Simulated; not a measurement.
**NO2 (nitrogen dioxide) at UPBE/cc-pVTZ**

What is the energy change on altering one bond length of NO2 (nitrogen dioxide) at UPBE/cc-pVTZ? 

The results are computed with an electronic-structure code.

34 further runs of the same task are left out: 34 set aside as unsound or not needed.

**What is known from experiment.**

Nitrogen dioxide is a bent molecule. In the gas phase, a compiled structure gives an N–O bond length of 1.188 ± 0.005 Å and an O–N–O angle of 134.10 ± 0.25° [4].

Its compiled enthalpy of formation from the elements, for the ideal gas at 0 K, is 8.59 ± 0.2 kcal/mol [1]. At 298 K, reference works give 34.23 ± 0.5 kJ/mol [2] and 7.93 kcal/mol [3]. The second of these is about 33 kJ/mol, so the two differ by roughly 1 kJ/mol, more than the uncertainty attached to the first. The molar heat capacity of the gas at constant volume is listed as 6.9 cal/(mol K) at room temperature [8].

The first adiabatic ionisation energy is 9.586 ± 0.002 eV [6] and the electron affinity 2.273 eV [7], both compiled values. The gas-phase proton affinity is tabulated as 591.0 kJ/mol [5]. For the oxygen 1s level, a compilation of gas-phase photoelectron data gives a binding energy of 541.3 eV [11].

The permanent electric dipole moment is listed as 0.316 × 10⁻¹⁸ esu cm, and the mean polarisability volume as 30.2 × 10⁻²⁵ cm³ [9].

In the near infrared, the ν₁+3ν₃ combination band of the main isotopologue, ¹⁶O¹⁴N¹⁶O, is centred at 5984.7 cm⁻¹, a value quoted from earlier work [10]. The same band of ¹⁸O¹⁴N¹⁸O was first observed at 5854 cm⁻¹, with a Fourier-transform spectrometer coupled to an optical cavity that lengthens the absorption path [10]. That measurement was made at room temperature on a gas mixture at a total pressure of 8.2 mbar, prepared by oxygen exchange between NO₂ and H₂¹⁸O [10]. Replacing both oxygen atoms thus lowers the band centre by about 131 cm⁻¹. Because of anharmonicity, both centres lie below the corresponding sums of harmonic wavenumbers.

Sources

[1] a printed reference work, on enthalpies of formation of small gas molecules
[2] a printed reference work, on thermodynamic properties of minerals and nitrogen compounds
[3] a printed reference work, on thermochemical properties of nickel, niobium and nitrogen compounds
[4] a printed reference work, on bond lengths and angles of inorganic molecules
[5] a printed reference work, on gas-phase proton affinities and ionisation energies
[6] a printed reference work, on ionisation energies of gas-phase atoms and small molecules
[7] a printed reference work, on electron affinities and ionization of atoms and molecules
[8] a printed reference work, on kinetic theory and specific heats of gases
[9] a printed reference work, on physical properties of adsorbate gases and vapors
[10] "Experimental observation of the ν1+3ν3 combination bands of 16O14N18O and 18O14N18O in the near infrared spectral region" (2024, doi:10.1016/j.heliyon.2024.e24853)
[11] a printed reference work, on core-level binding energies from photoelectron spectroscopy

This is context; the session makes no direct comparison.

## 1. The structure to begin with

The species is NO2 (3 atoms), meant as a doublet with charge 0. SMILES: `[O]N=O`. The coordinates come from a PBE0-D4/def2-TZVP relaxation.

Bond lengths: O1–N2 1.183 Å, N2–O3 1.183 Å. Angles: O1–N2–O3 134.8°.

## 2. The energy at UPBE/cc-pVTZ

The input, molecule.yaml:

```yaml
crystal:
  periodic: [false, false, false]
  atoms:
    - symbol: O
      position_ang: [0.209760, -1.082190, 0.000620]
    - symbol: "N"
      position_ang: [-0.265470, -0.009110, -0.145890]
    - symbol: O
      position_ang: [0.055690, 1.091300, 0.145270]
basis:
  gaussian:
    orbitals: cc-pVTZ
magnetization:
  spin_polarized: true
  initial_magnetization: 1
hamiltonian:
  xc: {name: PBE}
accuracy: high
output: {orbitals: {seedname: orbitals}}
```

On the command line:

```console
$ dft run molecule.yaml --threads 1 --pin off --max-ram 3480MiB --events-out events.jsonl --progress --plain --runs-dir runs
```

The program printed:

```text
Warning: RAYON_NUM_THREADS=1 ignored (pool sized by the plan → 1); use --threads N
Functional definition: PBE
  name "PBE"
  parameter kappa = 0.804
  parameter beta = 0.06672455060314922
  exchange = pbe_x(kappa = kappa, mu = beta*pi^2/3)
  correlation = pbe_c(beta = beta)
1456 factors; integrals over basis functions are off by at most 2.5e-9 eV
mean field evaluation 1: about -5575.1169 eV, gradient 2.9e1 eV
mean field evaluation 2: about -5569.1105 eV, gradient 5.2e1 eV
mean field evaluation 4: about -5577.4779 eV, gradient 1.2e0 eV
mean field evaluation 8: about -5577.4780 eV, gradient 1.2e-2 eV
mean field evaluation 16: about -5577.4780 eV, gradient 5.9e-6 eV
mean field -5577.47800284 eV, -204.9685360541 hartree, gradient 3.0e-8 eV, S^2 0.751563; 0 other end points of the search recorded, 0 dependent functions left out
reference -5577.47800422 eV, -204.9685361046 hartree; 12, 11 occupied and 78, 79 virtual orbitals, 1456 factors
Total energy: -5577.47800422 eV, -204.9685361046 hartree
```

Wall time 3.3 s (1 thread of Arm Neoverse V2, shared host); peak memory 0.19 GiB.

## 3. The distorted shape at the same level

The input, job.yaml:

```yaml
crystal:
  periodic: [false, false, false]
  atoms:
    - symbol: O
      position_ang: [0.113421, -1.412283, -0.086720]
    - symbol: "N"
      position_ang: [-0.361809, -0.339203, -0.233230]
    - symbol: O
      position_ang: [0.055690, 1.091300, 0.145270]
basis:
  gaussian:
    orbitals: cc-pVTZ
magnetization:
  spin_polarized: true
  initial_magnetization: 1
hamiltonian:
  xc: {name: PBE}
accuracy: high
output:
  orbitals: {seedname: orbitals}
```

On the command line:

```console
$ dft run job.yaml --threads 1 --pin off --max-ram 3480MiB --events-out events.jsonl --progress --plain --runs-dir runs
```

The program printed, cut to the lines that bear on the results:

```text
Warning: RAYON_NUM_THREADS=1 ignored (pool sized by the plan → 1); use --threads N
[... 6 set-up lines as earlier in the session ...]
1435 factors; integrals over basis functions are off by at most 2.6e-9 eV
mean field evaluation 1: about -5572.2070 eV, gradient 3.3e1 eV
mean field evaluation 2: about -5479.3740 eV, gradient 1.3e2 eV
mean field evaluation 4: about -5574.1473 eV, gradient 2.3e1 eV
mean field evaluation 8: about -5576.0296 eV, gradient 1.2e0 eV
mean field evaluation 16: about -5576.0352 eV, gradient 3.9e-4 eV
mean field evaluation 32: about -5575.2399 eV, gradient 6.9e0 eV
mean field -5576.03521333 eV, -204.9155145173 hartree, gradient 7.6e-9 eV, S^2 0.755946; 1 other end points of the search recorded, 0 dependent functions left out
reference -5576.03521472 eV, -204.9155145686 hartree; 12, 11 occupied and 78, 79 virtual orbitals, 1435 factors
Total energy: -5576.03521472 eV, -204.9155145686 hartree
```

It took 4.2 s on 1 thread of Arm Neoverse V2, shared host; peak memory 0.19 GiB.

## 4. What came out

At UPBE/cc-pVTZ:

| quantity | value |
| --- | --- |
| first shape: total energy | -204.96854 Eh |
| first shape: HOMO energy (highest over α and β) | -6.09 eV |
| first shape: LUMO energy (lowest over α and β) | -4.61 eV |
| first shape: ⟨S²⟩ | 0.752 |
| distorted shape: total energy | -204.91551 Eh |
| distorted shape: HOMO energy (highest over α and β) | -7.33 eV |
| distorted shape: LUMO energy (lowest over α and β) | -5.70 eV |
| distorted shape: ⟨S²⟩ | 0.756 |
| energy change with the N2–O3 bond stretched from 1.183 to 1.538 Å | 1.443 eV |

**Reading.** With the N2–O3 bond stretched from 1.183 to 1.538 Å the energy rises by 1.44 eV (33 kcal/mol). The first shape isn't relaxed at this level, so the change isn't measured from a minimum.
